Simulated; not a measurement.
# AlCo: a test of stability by relaxation, part 2 of 2

This session takes AlCo and sets out to break the symmetry and see whether a relaxation comes back.

DFT PBEsol, scalar-relativistic, plane waves, PAW.

## Step 5: Relaxation of the disturbed structure

input.yaml reads:

```yaml
crystal:
  lattice:
    - [2.8225855368, 0.0, 0.0]
    - [0.0, 2.8225855368, 0.0]
    - [0.0, 0.0, 5.6451710735]
  atoms:
    - { symbol: Al, position: [-0.0037287736, 0.0003514744, 0.0048528978] }
    - { symbol: Al, position: [0.0037287736, -0.0003514744, 0.4951471022] }
    - { symbol: Co, position: [0.5070432469, 0.515542824, 0.2486445741] }
    - { symbol: Co, position: [0.4929567531, 0.484457176, 0.7513554259] }
basis:
  ecutwfc: 420
kpoints:
  mp_grid: { grid: [12, 12, 6] }
hamiltonian:
  xc: pbesol
scf:
  occupations: { method: gaussian, width: 0.15 }
output:
  forces: true
  stress: true
  eigenvalues: true
relax:
  adjacent_minimum: "off"
  f_tol: 0.01
  max_steps: 80
  cell: { stress_tol: 0.1 }
```

Run with:

```
$ dft run input.yaml --threads 1 --pin off --max-ram 2560MiB --backend cpu --events-out ev --progress --plain --runs-dir out
```

Log:

```text
Warning: RAYON_NUM_THREADS=1 ignored (pool sized by the plan → 1); use --threads N
Engine: dft, x86_64-unknown-linux-gnu
Pseudopotentials: kind: paw
Pseudopotential: Al, paw, valence charge 3, recommended cutoff 420 eV (normal), Al.paw
Pseudopotential: Co, paw, valence charge 17, recommended cutoff 420 eV (normal), Co.paw
Functional definition: PBEsol
  exchange = pbesol_x
  correlation = pbesol_c
Crystal: 4 atoms, lattice volume = 44.975 Å³
Basis set: ecut = 420 eV, 879 PW (Γ), exchange–correlation on 40×40×80 points (8 copies of the dense FFT grid, shifted against one another)
Bands: 24, of which v1, the nominal top of the filled ones, is band 20 counted from 1 (19 counted from 0)
Symmetry: 1 space group operations
Space group: P1 (ITA 1), of the structure as read, at distance tolerance 3.6e-5 Å
k-points: 436 of 864 (time reversal used)
Non-local potential: Al, projectors of the file, l = 0: 2, l = 1: 2, l = 2: 1
Non-local potential: Co, projectors of the file, l = 0: 3, l = 1: 2, l = 2: 3, l = 3: 1
PAW form: soft (Blöchl's): semilocal exchange-correlation on the pseudo side does not see the compensation charge
PAW frozen core: Al, regenerated for the run's functional, and the local potential with it (the file was generated under x = pbe(κ = 0.804, μ = 0.2195149727645171), c = pbe(β = 0.06672455060314922))
PAW frozen core: Co, regenerated for the run's functional, and the local potential with it (the file was generated under x = pbe(κ = 0.804, μ = 0.2195149727645171), c = pbe(β = 0.06672455060314922))
PAW one-centre angular grid: Al, 110 points (default); XC on 64 Gauss nodes
PAW one-centre angular grid: Co, 590 points (default); XC on 64 Gauss nodes
Initial density: superposition of atomic densities (neutral atoms: chi_scale 0, normalization atom), corrected by the library's trained network
Initial wavefunctions: pseudopotential atomic-orbital guess
Functional: x = pbesol(κ = 0.804, μ = 0.12345679012345678), c = pbesol(β = 0.046)
SCF iter   1: F=—  HF=-11237.542870 eV  |F-HF|=—  |Δ(HF+E_count)|=         —  Δρ=2.75e-2  dr2=2.11e-1  ethr=1.77e-3  ⟨swp⟩=5.4  Hψ=45380  notcnv=0
preconditioner: auto → Kerker (q_TF=auto, 2.676 Å⁻¹)  [metal: Δε(μ)=0.012 eV  Ē_g=5.761 eV  σ=0.150 eV  W_gap=0.04  n_scr=16 (ndim 8)  ℏωp=27.1 eV  f_vac=0.000  D(μ)=1.62/eV (n_scr^D=16)]
SCF iter   2: F=—  HF=-11237.519563 eV  |F-HF|=—  |Δ(HF+E_count)|=   2.33e-2  Δρ=6.06e-3  dr2=1.31e-2  ethr=5.28e-4  ⟨swp⟩=2.0  Hψ=15317  notcnv=0
SCF iter   3: F=—  HF=-11237.518131 eV  |F-HF|=—  |Δ(HF+E_count)|=   1.43e-3  Δρ=1.46e-3  dr2=1.15e-3  ethr=3.27e-5  ⟨swp⟩=1.0  Hψ=10534  notcnv=0
SCF iter   4: F=—  HF=-11237.517947 eV  |F-HF|=—  |Δ(HF+E_count)|=   1.84e-4  Δρ=4.51e-4  dr2=7.19e-5  ethr=2.87e-6  ⟨swp⟩=2.0  Hψ=13897  notcnv=0
SCF iter   5: F=—  HF=-11237.517964 eV  |F-HF|=—  |Δ(HF+E_count)|=   1.74e-5  Δρ=1.07e-4  dr2=7.93e-6  ethr=1.80e-7  ⟨swp⟩=1.6  Hψ=14982  notcnv=0
SCF iter   6: F=—  HF=-11237.517962 eV  |F-HF|=—  |Δ(HF+E_count)|=   1.80e-6  Δρ=1.00e-4  dr2=5.18e-6  ethr=1.98e-8  ⟨swp⟩=2.4  Hψ=16597  notcnv=0
SCF iter   7: F=-11237.517962 eV  HF=-11237.517962 eV  |F-HF|=7.97e-8  |Δ(HF+E_count)|=   4.11e-7  Δρ=1.31e-5  dr2=8.75e-8  ethr=2.50e-10  ⟨swp⟩=4.0  Hψ=41878  notcnv=0
SCF 1 converged in 7 iterations: F = -11237.517962 eV  dr2 = 8.75e-8
relax step   1: F+E_penalty+E_count = -11237.51796168 eV  Δ(F+E_penalty+E_count) = +0.000e0 eV  max|allowed force component| = 4.852e-1 eV/Å  Δτ_max = 0.0000 Å  P = +0.406 GPa  Ω = 44.975 Å³  (7 SCF iters, dr2 threshold 1.00e-7 eV, accepted)
Crystal: 4 atoms, lattice volume = 44.951 Å³
Basis set: ecut = 420 eV, 881 PW (Γ), exchange–correlation on 40×40×80 points (8 copies of the dense FFT grid, shifted against one another)
Initial density: handed on by an earlier stage of this run
Initial wavefunctions: those handed on with the density
iter 1 solved again at ethr=1.12e-4 eV; its pass at ethr=3.10e-3 eV (dr2=4.50e-2 eV) is discarded
SCF iter   1: F=—  HF=-11237.547192 eV  |F-HF|=—  |Δ(HF+E_count)|=         —  Δρ=9.34e-3  dr2=4.52e-2  ethr=1.12e-4  ⟨swp⟩=1.0  Hψ=42268  notcnv=0
preconditioner: auto → Kerker (q_TF=auto, 2.676 Å⁻¹)  [metal: Δε(μ)=0.016 eV  Ē_g=5.771 eV  σ=0.150 eV  W_gap=0.06  n_scr=16 (ndim 8)  ℏωp=27.1 eV  f_vac=0.000  D(μ)=1.63/eV (n_scr^D=16)]
SCF iter   2: F=—  HF=-11237.545740 eV  |F-HF|=—  |Δ(HF+E_count)|=   1.45e-3  Δρ=4.35e-3  dr2=1.37e-2  ethr=1.12e-4  ⟨swp⟩=1.0  Hψ=10464  notcnv=0
SCF iter   3: F=—  HF=-11237.544773 eV  |F-HF|=—  |Δ(HF+E_count)|=   9.67e-4  Δρ=1.19e-3  dr2=1.59e-3  ethr=3.42e-5  ⟨swp⟩=1.0  Hψ=10464  notcnv=0
SCF iter   4: F=—  HF=-11237.544657 eV  |F-HF|=—  |Δ(HF+E_count)|=   1.16e-4  Δρ=4.08e-4  dr2=5.13e-5  ethr=3.97e-6  ⟨swp⟩=1.0  Hψ=10468  notcnv=0
SCF iter   5: F=—  HF=-11237.544657 eV  |F-HF|=—  |Δ(HF+E_count)|=   7.51e-7  Δρ=2.03e-4  dr2=1.83e-5  ethr=1.28e-7  ⟨swp⟩=2.0  Hψ=13664  notcnv=0
SCF iter   6: F=—  HF=-11237.544657 eV  |F-HF|=—  |Δ(HF+E_count)|=   7.80e-7  Δρ=8.28e-5  dr2=4.15e-6  ethr=4.57e-8  ⟨swp⟩=1.0  Hψ=10464  notcnv=0
SCF iter   7: F=-11237.544656 eV  HF=-11237.544656 eV  |F-HF|=5.95e-8  |Δ(HF+E_count)|=   2.82e-7  Δρ=1.75e-5  dr2=6.11e-8  ethr=1.00e-9  ⟨swp⟩=3.1  Hψ=39364  notcnv=0
SCF 2 converged in 7 iterations: F = -11237.544656 eV  dr2 = 6.11e-8
relax step   2: F+E_penalty+E_count = -11237.54465626 eV  Δ(F+E_penalty+E_count) = -2.669e-2 eV  max|allowed force component| = 2.760e-1 eV/Å  Δτ_max = 0.0205 Å  P = +0.262 GPa  Ω = 44.951 Å³  energy of the carried Pulay correction = +1.794e-5 eV  (7 SCF iters, dr2 threshold 4.00e-7 eV, accepted)
Crystal: 4 atoms, lattice volume = 45.011 Å³
Basis set: ecut = 420 eV, 927 PW (Γ), exchange–correlation on 40×40×80 points (8 copies of the dense FFT grid, shifted against one another)
iter 1 solved again at ethr=5.99e-5 eV; its pass at ethr=3.10e-3 eV (dr2=2.40e-2 eV) is discarded
SCF iter   1: F=—  HF=-11237.557440 eV  |F-HF|=—  |Δ(HF+E_count)|=         —  Δρ=8.03e-3  dr2=2.37e-2  ethr=5.99e-5  ⟨swp⟩=1.3  Hψ=43183  notcnv=0
preconditioner: auto → Kerker (q_TF=auto, 2.675 Å⁻¹)  [metal: Δε(μ)=0.017 eV  Ē_g=5.762 eV  σ=0.150 eV  W_gap=0.07  n_scr=16 (ndim 8)  ℏωp=27.1 eV  f_vac=0.000  D(μ)=1.63/eV (n_scr^D=16)]
SCF iter   2: F=—  HF=-11237.556326 eV  |F-HF|=—  |Δ(HF+E_count)|=   1.11e-3  Δρ=4.02e-3  dr2=7.49e-3  ethr=5.93e-5  ⟨swp⟩=1.0  Hψ=10464  notcnv=0
SCF iter   3: F=—  HF=-11237.555539 eV  |F-HF|=—  |Δ(HF+E_count)|=   7.87e-4  Δρ=8.28e-4  dr2=6.89e-4  ethr=1.87e-5  ⟨swp⟩=1.0  Hψ=10464  notcnv=0
SCF iter   4: F=—  HF=-11237.555486 eV  |F-HF|=—  |Δ(HF+E_count)|=   5.31e-5  Δρ=2.59e-4  dr2=2.32e-5  ethr=1.72e-6  ⟨swp⟩=1.0  Hψ=10507  notcnv=0
SCF iter   5: F=—  HF=-11237.555482 eV  |F-HF|=—  |Δ(HF+E_count)|=   3.33e-6  Δρ=1.24e-4  dr2=8.48e-6  ethr=5.79e-8  ⟨swp⟩=2.0  Hψ=14151  notcnv=0
SCF iter   6: F=—  HF=-11237.555482 eV  |F-HF|=—  |Δ(HF+E_count)|=   4.57e-7  Δρ=6.49e-5  dr2=2.82e-6  ethr=2.12e-8  ⟨swp⟩=1.0  Hψ=10464  notcnv=0
SCF iter   7: F=-11237.555482 eV  HF=-11237.555482 eV  |F-HF|=7.49e-8  |Δ(HF+E_count)|=   2.00e-7  Δρ=1.37e-5  dr2=5.67e-8  ethr=1.00e-9  ⟨swp⟩=3.1  Hψ=37356  notcnv=0
the search or the solves at the SCF's close seem to have found levels that the self-consistency loop had missed (the run counts 1). By its estimate they hold under 1e-12 electrons; where the run keeps them, the occupations were computed again with them
SCF 3 converged in 7 iterations: F = -11237.555482 eV  dr2 = 5.67e-8
relax step   3: F+E_penalty+E_count = -11237.55548156 eV  Δ(F+E_penalty+E_count) = -1.083e-2 eV  max|allowed force component| = 3.853e-3 eV/Å  Δτ_max = 0.0296 Å  P = -0.101 GPa  Ω = 45.011 Å³  energy of the carried Pulay correction = -2.735e-5 eV  (7 SCF iters, dr2 threshold 4.00e-7 eV, accepted)
Crystal: 4 atoms, lattice volume = 44.988 Å³
iter 1 solved again at ethr=1.38e-8 eV; its pass at ethr=3.10e-3 eV (dr2=5.50e-6 eV) is discarded
SCF iter   1: F=—  HF=-11237.555502 eV  |F-HF|=—  |Δ(HF+E_count)|=         —  Δρ=1.39e-4  dr2=6.08e-6  ethr=1.38e-8  ⟨swp⟩=2.0  Hψ=50186  notcnv=0
preconditioner: auto → Kerker (q_TF=auto, 2.675 Å⁻¹)  [metal: Δε(μ)=0.020 eV  Ē_g=5.765 eV  σ=0.150 eV  W_gap=0.08  n_scr=16 (ndim 8)  ℏωp=27.1 eV  f_vac=0.000  D(μ)=1.63/eV (n_scr^D=16)]
SCF iter   2: F=—  HF=-11237.555509 eV  |F-HF|=—  |Δ(HF+E_count)|=   6.63e-6  Δρ=4.18e-5  dr2=6.72e-7  ethr=1.38e-8  ⟨swp⟩=1.9  Hψ=13474  notcnv=0
SCF iter   3: F=—  HF=-11237.555509 eV  |F-HF|=—  |Δ(HF+E_count)|=   1.22e-7  Δρ=1.48e-5  dr2=1.28e-7  ethr=1.68e-9  ⟨swp⟩=1.1  Hψ=11066  notcnv=0
iter 4 did not close the SCF: its close was put off for the readings that it lacked (scf_convergence_deferred on its scf_iter line)
SCF iter   4: F=-11237.555509 eV  HF=-11237.555509 eV  |F-HF|=2.88e-8  |Δ(HF+E_count)|=   2.54e-8  Δρ=8.21e-6  dr2=3.20e-8  ethr=3.20e-10  ⟨swp⟩=2.2  Hψ=15208  notcnv=0
iter 5 did not close the SCF: its close was put off for the readings that it lacked (scf_convergence_deferred on its scf_iter line)
SCF iter   5: F=-11237.555509 eV  HF=-11237.555509 eV  |F-HF|=5.38e-10  |Δ(HF+E_count)|=   4.77e-9  Δρ=1.42e-6  dr2=9.10e-10  ethr=7.99e-11  ⟨swp⟩=2.2  Hψ=14862  notcnv=0
SCF iter   6: F=-11237.555509 eV  HF=-11237.555509 eV  |F-HF|=1.05e-9  |Δ(HF+E_count)|=  4.00e-11  Δρ=1.40e-6  dr2=1.05e-9  ethr=2.28e-12  ⟨swp⟩=2.0  Hψ=31477  notcnv=0
SCF 4 converged in 6 iterations: F = -11237.555509 eV  dr2 = 1.05e-9
relax step   4: F+E_penalty+E_count = -11237.55550854 eV  Δ(F+E_penalty+E_count) = -2.698e-5 eV  max|allowed force component| = 2.005e-4 eV/Å  Δτ_max = 0.0004 Å  P = -0.000 GPa  Ω = 44.988 Å³  energy of the carried Pulay correction = -9.831e-6 eV  (6 SCF iters, dr2 threshold 3.49e-8 eV, accepted)
Initial wavefunctions: pseudopotential atomic-orbital guess (no wavefunctions were taken with the density)
iter 1 solved again at ethr=1.54e-7 eV; its pass at ethr=3.10e-3 eV (dr2=6.17e-5 eV) is discarded
SCF iter   1: F=—  HF=-11237.555541 eV  |F-HF|=—  |Δ(HF+E_count)|=         —  Δρ=6.42e-4  dr2=3.81e-6  ethr=1.54e-7  ⟨swp⟩=3.0  Hψ=70700  notcnv=0
SCF iter   2: F=—  HF=-11237.555531 eV  |F-HF|=—  |Δ(HF+E_count)|=   9.28e-6  Δρ=3.26e-4  dr2=9.84e-7  ethr=9.53e-9  ⟨swp⟩=1.0  Hψ=10477  notcnv=0
SCF iter   3: F=—  HF=-11237.555525 eV  |F-HF|=—  |Δ(HF+E_count)|=   6.45e-6  Δρ=2.83e-6  dr2=3.02e-9  ethr=2.46e-9  ⟨swp⟩=1.0  Hψ=10466  notcnv=0
SCF iter   4: F=—  HF=-11237.555525 eV  |F-HF|=—  |Δ(HF+E_count)|=   1.29e-9  Δρ=8.70e-7  dr2=3.94e-10  ethr=7.56e-12  ⟨swp⟩=2.0  Hψ=15392  notcnv=0
iter 5 did not close the SCF: its close was put off for the readings that it lacked (scf_convergence_deferred on its scf_iter line)
SCF iter   5: F=-11237.555525 eV  HF=-11237.555525 eV  |F-HF|=7.82e-11  |Δ(HF+E_count)|=  5.28e-11  Δρ=3.90e-7  dr2=7.74e-11  ethr=1.00e-12  ⟨swp⟩=1.8  Hψ=14013  notcnv=0
SCF iter   6: F=-11237.555525 eV  HF=-11237.555525 eV  |F-HF|=0.00e0  |Δ(HF+E_count)|=  9.09e-12  Δρ=1.06e-7  dr2=4.10e-12  ethr=1.00e-12  ⟨swp⟩=2.9  Hψ=33157  notcnv=0
SCF 5 converged in 6 iterations: F = -11237.555525 eV  dr2 = 4.10e-12
relax step   5: F+E_penalty+E_count = -11237.55552497 eV  Δ(F+E_penalty+E_count) = -1.643e-5 eV  max|allowed force component| = 2.007e-4 eV/Å  Δτ_max = 0.0000 Å  P = -0.000 GPa  Ω = 44.988 Å³  stress off target by 2.89e-3 GPa  SCF on the basis re-selected at this cell (its energy is not comparable with the rows above)  (6 SCF iters)
basis re-selected at this cell: Δ(F+E_penalty+E_count) = -1.643e-5 eV, ΔP = +0.000 GPa vs the last step (what re-selecting the basis moved, of the pressure what is left beyond the Pulay correction that the steps carried, after the strain that the cell walked since its last selection, with what the two solves' SCF thresholds leave and, on support functions, any second-order correction that the steps lacked; it is no measure of the basis error at this ecutwfc). This SCF's stress stands 2.89e-3 GPa from its target on what of the cell is left free (relax.cell.stress_tol is 1.00e-1 GPa) and its largest allowed force component is 2.01e-4 eV/Å (relax.f_tol is 1.00e-2 eV/Å): within both
SCF converged after 6 iterations
Free energy (F): -11237.555525 eV
Harris-Foulkes:  -11237.555525 eV  (|F-HF|=0.00e0)
Internal energy: -11237.537186 eV  (E = F + TS)
E sigma→0 (E₀):  -11237.546356 eV
Entropy (-TS):   -0.018339 eV (-4.585 meV/atom)
Fermi energy:    14.845884 eV
--- Per-component energies (eV) ---
  E_band       = -552.782126
  E_kinetic    = 969.894544
  E_local      = -7275.558912  (includes V_loc(G=0)·N_el)
  E_nonlocal   = 936.954754
  E_hartree    = 3141.135482
  E_xc         = -399.391348
  E_vxc        = -473.972069  (∫ρ·V_xc dr)
  E_paw        = -3880.688416  (= ΣΔE_a)
  E_vpaw       = -992.371455  (= ΣTr[D̂ρ^β])
  E_aug_tail   = 0.000101  (compensation charges beyond the density's cutoff)
  E_ewald      = -4730.298508
  E_core_change = 0.415117  (= ΣΔE_core)
  E_smearing   = -0.018339  (= −TS)
  E_closure    = 0.000000  (closes the sum)
  Σ components = -11237.555525   (vs F -11237.555525, Δ=0.00e0)
--- Forces (eV/Å), atoms counted from 1 ---
  atom   1  Al     0.00010793     0.00015886     0.00002201
  atom   2  Al     0.00005017     0.00013528    -0.00010093
  atom   3  Co    -0.00010733    -0.00020066     0.00009517
  atom   4  Co    -0.00005077    -0.00009348    -0.00001625
  max |Σ_I F_I| component: 1.35e-9 eV/Å
--- Stress (GPa, compression-positive) ---
        0.002194      -0.000067       0.000038
       -0.000067       0.000578       0.000026
        0.000038       0.000026      -0.002889
  P = ⅓ Tr σ = -0.0000 GPa (-0.000 kbar)
--- Band table (eV; the first three rows and the last of 436) ---
  k-point 0: bands = ["-79.6192", "-79.6155", "-43.0989", "-43.0501", "-43.0501", "-43.0501", "-43.0463", "-43.0463", "3.5637", "7.9639", "8.0442", "11.7249", "11.7250", "12.3428", "13.0860", "13.0861", "14.0061", "14.0061", "14.0062", "14.1259", "15.0367", "20.9271", "20.9279", "20.9283"]
  k-point 1: bands = ["-79.6189", "-79.6157", "-43.0957", "-43.0534", "-43.0498", "-43.0498", "-43.0466", "-43.0465", "3.6983", "6.7469", "9.3199", "11.7124", "11.7630", "12.2976", "13.1382", "13.1383", "13.9318", "13.9319", "14.0141", "14.1178", "15.1259", "19.7458", "21.1152", "21.1156"]
  k-point 2: bands = ["-79.6182", "-79.6163", "-43.0867", "-43.0623", "-43.0491", "-43.0491", "-43.0472", "-43.0472", "4.0986", "5.6470", "10.5007", "11.6221", "11.8692", "12.1773", "13.2861", "13.2862", "13.7408", "13.7408", "14.0358", "14.0957", "15.5063", "17.9402", "21.6469", "21.6472"]
  k-point 435: bands = ["-79.6102", "-79.6102", "-43.0914", "-43.0914", "-43.0914", "-43.0914", "-43.0658", "-43.0658", "10.0579", "10.0580", "11.2224", "11.2225", "11.2225", "11.2225", "12.8353", "12.8353", "14.6179", "14.6179", "15.0129", "15.0129", "15.0129", "15.0130", "17.3344", "17.3344"]
--- Relaxed structure (4 steps of the walk, 4 accepted, 1 SCFs on fresh bases) ---
  F+E_penalty+E_count = -11237.55552497 eV   max|allowed force component| = 2.007e-4 eV/Å   (the final SCF, on the basis selected at the relaxed cell)
  cell:  # Å, volume = 44.9881 Å³
    - [2.8228218385377795, 6.172184961412764e-7, -3.546748393133993e-7]
    - [6.172184961412764e-7, 2.822848731308889, -2.3892676668071666e-7]
    - [-7.09349678614233e-7, -4.778535333529685e-7, 5.645812893366566]
  atoms:
    - { symbol: Al, position: [-2.9596264719595083e-6, -3.7979487441453554e-6, -1.917914103491958e-7] }
    - { symbol: Al, position: [-6.072730097957021e-7, -2.8379890266631573e-6, 0.5000010820128661] }
    - { symbol: Co, position: [0.5000028102401048, 0.5000052640632612, 0.24999887528921552] }
    - { symbol: Co, position: [0.500000756659377, 0.5000013718745095, 0.7500002344893287] }
```

Wall time 4.4 min (1 thread of Intel Xeon Platinum 8259CL at 2.50GHz (Skylake/Cascade Lake), shared host); peak memory 0.77 GiB.

Step by step:

| step | energy from step 1 (eV/cell) | largest force component (eV/Å) | pressure (GPa) | volume (Å³) |
| --- | --- | --- | --- | --- |
| 1 | 0.0000 | 0.4852 | 0.41 | 44.98 |
| 2 | -0.0267 | 0.2760 | 0.26 | 44.95 |
| 3 | -0.0375 | 0.0039 | -0.10 | 45.01 |
| 4 | -0.0375 | 0.0002 | 0.00 | 44.99 |
| 5 | -0.0376 | 0.0002 | 0.00 | 44.99 |

Step 1 is the start. Step 5 repeats the geometry before it on a plane-wave basis chosen anew for that cell, so its energy need not be comparable with the rows above.

|  | before | after | change |
| --- | --- | --- | --- |
| a (Å) | 2.823 | 2.823 | 0.0 % |
| b (Å) | 2.823 | 2.823 | 0.0 % |
| c (Å) | 5.645 | 5.646 | 0.0 % |
| volume (Å³/atom) | 11.24 | 11.25 | 0.0 % |
| shortest distance (Å) | 2.382 | 2.445 | +2.6 % |
| space group (0.01 Å) | P1 | Pm-3m | changed |

## Step 6: Summary of results

The summary covers parts 1 to 2. Changes of volume or cell count from the first structure of part 1.

| quantity | value |
| --- | --- |
| cost of the disturbance | 9.4 meV/atom |
| end of the relaxation, from the reference | -0.0 meV/atom |
| final space group | Pm-3m (tolerance 0.05 Å; reference Pm-3m) |
| volume change | +0.03 % |

It comes back to the reference (within 1.5 meV/atom), so the structure resists this disturbance. The final runs have no spin polarisation, so no magnetic state was tried and one may lie lower. A measured lattice constant a of AlCo is 2.86 Å (a printed reference work, monograph); the calculated 2.823 Å misses it by -1.3 %. That is the cell relaxed with PBEsol. The calculation is for a static lattice.
